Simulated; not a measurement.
# CdSe: single point

The task, for CdSe: one run (single point).

Program: the unnamed code. Level of theory: DFT HSE06, scalar-relativistic, plane waves, PAW. These are calculated values, not measurements.

**Experimental background.**

X-ray diffraction on a continuous CdSe film, co-electrodeposited on n-type Si(100), shows the 111, 220 and 311 peaks of the zincblende form, which is less stable than wurtzite and converts to it above 130 °C [5]. For bulk crystals, compiled cubic lattice constants are 6.052 Å [1] and 6.050 Å [2] at room temperature, and 605 pm [3]. Thermal expansion and zero-point motion together make the room-temperature cell larger than a static one, by roughly 0.01 Å in a. A compiled density of 5.81 g/cm³ for the cubic form [6] is doubtful, since these lattice constants imply about 5.7 g/cm³.

Photoluminescence of the same film, excited at 561 nm at room temperature, peaks at 720 nm [5], or about 1.7 eV. This is an emission energy, not a gap fitted to absorption. Compiled direct gaps are 1.70 eV at room temperature and 1.85 eV at 0 K [4]. The latter is doubtful for zincblende, as it lies close to the low-temperature gap of wurtzite CdSe, and the former, from the same source, may also derive from wurtzite data. Spin-orbit coupling splits the valence-band top by roughly 0.4 eV, so a calculation without it overestimates the gap by about 0.1 eV relative to one that includes it.

X-ray photoelectron spectroscopy of the film, with Al Kα radiation, puts Cd 3d at 405.3 eV and Se 3d at 54.3 eV, referenced to aliphatic C 1s at 284.8 eV; the selenium line is assigned to Se(−II) [5].

Compiled effective masses are 0.13 m₀ for electrons and 0.45 m₀ for holes [4]; both are doubtful for zincblende, as they match values known for wurtzite CdSe.

Sources

[1] a printed reference work, on lattice constants, bandgaps and elastic constants of semiconductors
[2] a printed reference work, on lattice parameters and strain in semiconductor alloys
[3] a printed reference work, on cubic zinc sulfide structure type and related compounds
[4] a printed reference work, on basic properties of representative semiconductors
[5] "Electrodeposition of Nanoparticles and Continuous Film of CdSe on n-Si (100)" (2019, doi:10.3390/nano9101504)
[6] a printed reference work, on physical properties of inorganic compounds

Compared below:

From “Fullerene modification CdSe/TiO2 and modification of photocatalytic activity under visible light”, 2013, pmc:3637069, for a powder of CdSe at 300 K: band gap 1.81 eV (direct).

The runs below try to reproduce these values; the comparison stands at the end.

### 1 Starting point

The structure is cubic, space group F-43m (No. 216). Conventional cell: a = 6.077 Å, b = 6.077 Å, c = 6.077 Å, α = 90.00°, β = 90.00°, γ = 90.00°. Cd (site symmetry -43m) has 4 Se at 2.63 Å as nearest neighbours. Around Se (site symmetry -43m) lie 4 Cd at 2.63 Å.

Coordinates:

```xyz
2
Lattice="0.0000 3.0385 3.0385 3.0385 0.0000 3.0385 3.0385 3.0385 0.0000" Properties=species:S:1:pos:R:3 pbc="T T T"
Cd    0.0000    0.0000    0.0000
Se    1.5192    1.5192    1.5192
```

### 2 Single point: CdSe, no spin

input.yaml reads:

```yaml
crystal:
  lattice:
    - [0.0, 3.0385, 3.0385]
    - [3.0385, 0.0, 3.0385]
    - [3.0385, 3.0385, 0.0]
  atoms:
    - { symbol: Cd, position: [0.0, 0.0, 0.0] }
    - { symbol: Se, position: [0.25, 0.25, 0.25] }
scf:
  occupations: { method: fixed }
  n_extra_bands: 8
output:
  eigenvalues: true
  write_density: true
  write_potential: true
  elf: true
  volumetric_format: npy
kpoints:
  mp_grid: { grid: [6, 6, 6] }
hamiltonian:
  xc: hse06
```

Started as:

```console
$ dft run input.yaml --threads 4 --pin off --max-ram 11264MiB --backend cpu --events-out ev --progress --plain --runs-dir out
```

The log of the run:

```text
Warning: RAYON_NUM_THREADS=4 ignored (pool sized by the plan → 4); use --threads N
scf.n_extra_bands = 8 over 18 filled bands (N_el = 36.0): the run solves 26 bands
Engine: dft, aarch64-unknown-linux-gnu
Pseudopotentials: kind: paw
Pseudopotential: Cd, paw, valence charge 20, recommended cutoff 420 eV (normal), Cd.paw
Pseudopotential: Se, paw, valence charge 16, recommended cutoff 420 eV (normal), Se.paw
Functional definition: HSE06
  parameter a = 0.25
  parameter omega = 0.11/bohr
  exchange = pbe_x - a*pbe_x_sr(omega) + a*exact_x_sr(omega)
  correlation = pbe_c
davidson cushion auto → on  (no smearing: the cushion is to keep the highest requested band from converging to the state above it; pin scf.eigensolver.cushion to override)
Crystal: 2 atoms, lattice volume = 56.106 Å³
Basis set: ecut = 420 eV, 1067 PW (Γ)
Bands: 26, of which v1, the nominal top of the filled ones, is band 18 counted from 1 (17 counted from 0)
Symmetry: 24 space group operations
Space group: F-43m (ITA 216), of the structure as read, at distance tolerance 3.8e-5 Å
k-points: 16 of 216 (time reversal used)
Non-local potential: Cd, projectors of the file, l = 0: 3, l = 1: 2, l = 2: 2, l = 3: 1
Non-local potential: Se, projectors of the file, l = 0: 2, l = 1: 2, l = 2: 3, l = 3: 1
PAW form: soft (Blöchl's): semilocal exchange-correlation on the pseudo side does not see the compensation charge
PAW frozen core: Cd, regenerated for the run's functional, and the local potential with it (the file was generated under x = pbe(κ = 0.804, μ = 0.2195149727645171), c = pbe(β = 0.06672455060314922))
PAW frozen core: Se, regenerated for the run's functional, and the local potential with it (the file was generated under x = pbe(κ = 0.804, μ = 0.2195149727645171), c = pbe(β = 0.06672455060314922))
PAW one-centre angular grid: Cd, 590 points (default); XC on 64 Gauss nodes
PAW one-centre angular grid: Se, 590 points (default); XC on 64 Gauss nodes
Initial density: superposition of atomic densities (neutral atoms: chi_scale 0, normalization atom), corrected by the library's trained network
Initial wavefunctions: pseudopotential atomic-orbital guess
Functional: x = pbe(κ = 0.804, μ = 0.2195149727645171), c = pbe(β = 0.06672455060314922), warm-up for x = pbe(κ = 0.804, μ = 0.2195149727645171) + 0.25 (exact − pbe) at short range (hse, ω = 0.20786987370883472 Å⁻¹), c = pbe(β = 0.06672455060314922); HSE06 as pw.x's `hse` composes it (authors' and Libxc's form: `xc: wpbeh`)
SCF iter   1: F=—  HF=-13724.761834 eV  |F-HF|=—  |Δ(HF+E_count)|=         —  Δρ=1.24e-3  dr2=1.29e-3  ethr=1.77e-3  ⟨swp⟩=9.6  Hψ=1987  notcnv=0
preconditioner: auto → none  [insulator: Δε(μ)=0.600 eV  Ē_g=15.145 eV  n_scr=14 (ndim 8)  ℏωp=21.0 eV  f_vac=0.200]
iter 2 solved again at ethr=1.12e-7 eV; its pass at ethr=3.58e-6 eV (dr2=4.04e-5 eV) is discarded
SCF iter   2: F=—  HF=-13724.761584 eV  |F-HF|=—  |Δ(HF+E_count)|=   2.50e-4  Δρ=3.04e-4  dr2=4.03e-5  ethr=1.12e-7  ⟨swp⟩=2.2  Hψ=2315  notcnv=0
SCF iter   3: F=-13724.761637 eV  HF=-13724.761615 eV  |F-HF|=2.26e-5  |Δ(HF+E_count)|=   3.05e-5  Δρ=1.39e-4  dr2=8.97e-6  ethr=1.12e-7  ⟨swp⟩=3.4  Hψ=1209  notcnv=0
SCF 1 stopped early in 3 iterations: F = -13724.761637 eV  dr2 = 8.97e-6
Initial density: handed on by an earlier stage of this run
Initial wavefunctions: those handed on with the density
Functional: x = pbe(κ = 0.804, μ = 0.2195149727645171) + 0.25 (exact − pbe) at short range (hse, ω = 0.20786987370883472 Å⁻¹), c = pbe(β = 0.06672455060314922); HSE06 as pw.x's `hse` composes it (authors' and Libxc's form: `xc: wpbeh`)
Exchange kernel: α = 0.2500, screened, ω = 0.2079 Å⁻¹, Wigner–Seitz truncation, v(0) = 1046.8347 eV·Å³, q-mesh 6×6×6, nearest image of the exchange supercell L = 25.78 Å, pair-density grid 18×18×18, without the augmentation charges, whose exchange is taken in its separable form by FFT convolution over the k-point mesh (sized by the pseudopotential files, 24×24×24 at the most), smooth part of the exact exchange by density-matrix convolution
Frozen-core exchange: fock
SCF iter   1: F=—  HF=-13730.126186 eV  |F-HF|=—  |Δ(HF+E_count)|=         —  Δρ=6.30e-3  dr2=1.81e-2  ethr=2.49e-7  ⟨swp⟩=7.2  Hψ=2097  notcnv=0
preconditioner: auto → none  [insulator: Δε(μ)=1.501 eV  Ē_g=17.191 eV  n_scr=14 (ndim 8)  ℏωp=21.0 eV  f_vac=0.200]
SCF iter   2: F=—  HF=-13730.117395 eV  |F-HF|=—  |Δ(HF+E_count)|=   8.79e-3  Δρ=2.37e-3  dr2=1.84e-3  ethr=2.49e-7  ⟨swp⟩=4.1  Hψ=1697  notcnv=0
SCF iter   3: F=—  HF=-13730.125422 eV  |F-HF|=—  |Δ(HF+E_count)|=   8.03e-3  Δρ=1.56e-3  dr2=8.04e-4  ethr=2.49e-7  ⟨swp⟩=4.1  Hψ=1575  notcnv=0
SCF iter   4: F=—  HF=-13730.125291 eV  |F-HF|=—  |Δ(HF+E_count)|=   1.31e-4  Δρ=5.28e-4  dr2=1.02e-4  ethr=2.49e-7  ⟨swp⟩=3.1  Hψ=1326  notcnv=0
SCF iter   5: F=—  HF=-13730.125288 eV  |F-HF|=—  |Δ(HF+E_count)|=   3.53e-6  Δρ=3.40e-5  dr2=1.98e-5  ethr=1.97e-7  ⟨swp⟩=2.0  Hψ=928  notcnv=0
SCF iter   6: F=—  HF=-13730.125421 eV  |F-HF|=—  |Δ(HF+E_count)|=   1.33e-4  Δρ=1.41e-4  dr2=1.04e-5  ethr=2.53e-9  ⟨swp⟩=4.4  Hψ=1674  notcnv=0
SCF iter   7: F=-13730.125417 eV  HF=-13730.125417 eV  |F-HF|=1.26e-7  |Δ(HF+E_count)|=   3.49e-6  Δρ=1.86e-5  dr2=6.89e-7  ethr=2.53e-9  ⟨swp⟩=4.0  Hψ=1362  notcnv=0
SCF 2 stopped early in 7 iterations: F = -13730.125417 eV  dr2 = 6.89e-7
hybrid outer 1: dexx = +9.311e-3 eV, tail = 6.05e-5 eV
Exchange kernel: α = 0.2500, screened, ω = 0.2079 Å⁻¹, Wigner–Seitz truncation, v(0) = 1046.8347 eV·Å³, q-mesh 6×6×6, nearest image of the exchange supercell L = 25.78 Å, pair-density grid 18×18×18, without the augmentation charges, whose exchange is taken in its separable form by FFT convolution over the k-point mesh (sized by the pseudopotential files, 24×24×24 at the most), smooth part of the exact exchange by density-matrix convolution
Frozen-core exchange: fock
SCF iter   1: F=—  HF=-13730.125640 eV  |F-HF|=—  |Δ(HF+E_count)|=         —  Δρ=5.07e-5  dr2=5.00e-7  ethr=8.40e-7  ⟨swp⟩=2.7  Hψ=941  notcnv=0
preconditioner: auto → none  [insulator: Δε(μ)=1.553 eV  Ē_g=17.125 eV  n_scr=14 (ndim 8)  ℏωp=21.0 eV  f_vac=0.207]
iter 2 solved again at ethr=6.88e-11 eV; its pass at ethr=1.28e-9 eV (dr2=2.48e-8 eV) is discarded
SCF iter   2: F=-13730.125641 eV  HF=-13730.125641 eV  |F-HF|=4.90e-9  |Δ(HF+E_count)|=   1.67e-7  Δρ=1.42e-5  dr2=5.58e-8  ethr=6.88e-11  ⟨swp⟩=2.0  Hψ=2455  notcnv=0
SCF 3 converged in 2 iterations: F = -13730.125641 eV  dr2 = 5.58e-8
hybrid outer 2: dexx = +3.434e-7 eV, tail = 2.88e-7 eV, Δε = 2.84e-3 eV (about 3.12e-4 eV left of the loop's levels)
hybrid SCF converged: 2 outer / 9 inner (+3 warm-up), last move |dexx| = 3.43e-7 eV, tail = 2.88e-7 eV
Stability not checked: this state was not tested for a lower state beside it, because the functional holds exact exchange (a hybrid, or Hartree-Fock), whose exchange loop this test does not read (fock_operator; see scf.lower_state_search)
Free energy (F): -13730.125641 eV
Frozen-core exchange: fock
Harris-Foulkes:  -13730.125641 eV  (|F-HF|=4.90e-9)
Internal energy: -13730.125641 eV  (E = F + TS)
E sigma→0 (E₀):  -13730.125641 eV
Fermi energy:    6.937353 eV
--- Per-component energies (eV) ---
  E_band       = -993.754954
  E_kinetic    = 624.320112
  E_local      = -6373.563462  (includes V_loc(G=0)·N_el)
  E_nonlocal   = -562.150799
  E_hartree    = 3034.679875
  E_xc         = -224.822187
  E_vxc        = -254.203752  (∫ρ·V_xc dr)
  E_exx        = -156.653367  (= α·E_x^exact, valence–valence)
  E_paw        = -5898.809646  (= ΣΔE_a)
  E_vpaw       = -184.207345  (= ΣTr[D̂ρ^β])
  E_aug_tail   = -0.000593  (compensation charges beyond the density's cutoff)
  E_ewald      = -4171.452588
  E_core_change = -1.672985  (= ΣΔE_core)
  E_smearing   = -0.000000  (= −TS)
  E_closure    = -0.000000  (closes the sum)
  Σ components = -13730.125641   (vs F -13730.125641, Δ=0.00e0)
--- Band table (eV; the first three rows and the last of 16) ---
  k-point 0: bands = ["-99.8085", "-59.5369", "-59.5369", "-59.5369", "-43.3129", "-43.3129", "-43.3129", "-43.3088", "-43.3088", "-6.7638", "-2.2474", "-2.2474", "-2.2474", "-1.8661", "-1.8661", "6.9374", "6.9374", "6.9374", "8.4910", "13.9141", "13.9141", "13.9141", "17.9341", "19.2257", "19.2257", "20.0869"]
  k-point 1: bands = ["-99.8085", "-59.5370", "-59.5370", "-59.5369", "-43.3129", "-43.3129", "-43.3129", "-43.3088", "-43.3088", "-6.6625", "-2.2187", "-2.2187", "-2.1455", "-1.8671", "-1.8671", "5.2347", "6.7130", "6.7130", "9.7637", "13.6573", "14.2619", "14.2619", "18.1398", "18.1398", "18.5499", "20.0797"]
  k-point 2: bands = ["-99.8085", "-59.5369", "-59.5369", "-59.5369", "-43.3129", "-43.3129", "-43.3129", "-43.3088", "-43.3088", "-6.4592", "-2.1702", "-2.1702", "-1.8577", "-1.8577", "-1.8132", "3.1950", "6.3138", "6.3138", "10.3373", "14.4958", "14.4958", "14.5722", "17.8284", "18.6215", "18.6215", "22.9219"]
  k-point 15: bands = ["-99.8085", "-59.5371", "-59.5369", "-59.5367", "-43.3130", "-43.3130", "-43.3130", "-43.3088", "-43.3087", "-6.2339", "-2.0506", "-2.0438", "-1.9325", "-1.8399", "-1.3395", "2.6789", "4.6218", "4.6718", "12.1648", "12.6838", "15.6572", "16.0337", "18.8027", "20.9367", "21.1497", "21.4206"]
```

Wall time 8.8 s (4 threads of Arm Neoverse V2, shared host); peak memory 1.9 GiB.

Axes a, b and c in the maps are those of the conventional cell.

Density in the ac plane at y = 0.000 (fractional), which holds Cd.

Ten even steps from ' ' (0.01 e/Å³) to '@' (26.53 e/Å³):
```
**==::                                      ::==
::..                                          ..
                                                
                                                
                                                
                                                
                                                
                      ..::..                    
                    ::==**==::                  
                    --**@@**--                  
                    ::==**==::                  
                      ..::..                    
                                                
                                                
                                                
                                                
                                                
::..                                          ..
**==::                                      ::==
@@**--                                      --**
```
Columns run along a and rows up along c, over one cell in 24 and 20 even steps from the bottom left corner. Atoms in the plane (fractional): Cd at (0.00, 0.00), Cd at (0.50, 0.50).

ELF in the same plane.

Ten even steps from ' ' (0.01) to '@' (0.92):
```
####++--::......                  ......::--++##
++==--::....::::....            ..........::==++
--::::....::----::....      ....::----::....::::
......::--==++==--::..      ..::--======--......
......::==++++++==::..........::==++++++==::....
    ..::--======--::..........::--======--::..  
      ..::----::....::::--::::..::::----::..    
        ....::....::--==++====::....::::..      
          ......::--++######++--::......        
            ....::==**%%@@%%**==::....          
          ......::--++######++--::......        
        ..........::==++++==--::....::::....    
    ....::----::....::::--::::....::----::....  
    ..::--======--............::--==++==--::..  
......::==++++++==::..........::==++++++==::....
......::--======--::..      ..::--======--::....
--::::..::::----::..          ..::----::....::::
++====::....::::..              ....::....::--==
####++--::......                  ......::--++##
@@%%**==::....                      ....::==**%%
```
Columns run along a and rows up along c, over one cell in 24 and 20 even steps from the bottom left corner. Atoms in the plane (fractional): Cd at (0.00, 0.00), Cd at (0.50, 0.50).

Both are smooth PAW fields of the valence electrons: close to the nuclei they are not physical.

Maxima of ELF outside the ion cores: 0.82 in the shell around Se, 0.9 Å from Se.

### 3 The runs side by side

```
step  volume (Å³/atom)  pressure (GPa)  energy (eV)  gap on the mesh (eV)   time
   2             28.05             n/a   -13730.126                  1.55  8.8 s
```

A measured gap of CdSe is 1.81 eV (direct; 300 K; powder; “Fullerene modification CdSe/TiO2 and modification of photocatalytic activity under visible light”, 2013, pmc:3637069); the calculated 1.55 eV misses it by -0.26 eV. The calculation has no temperature or zero-point motion.
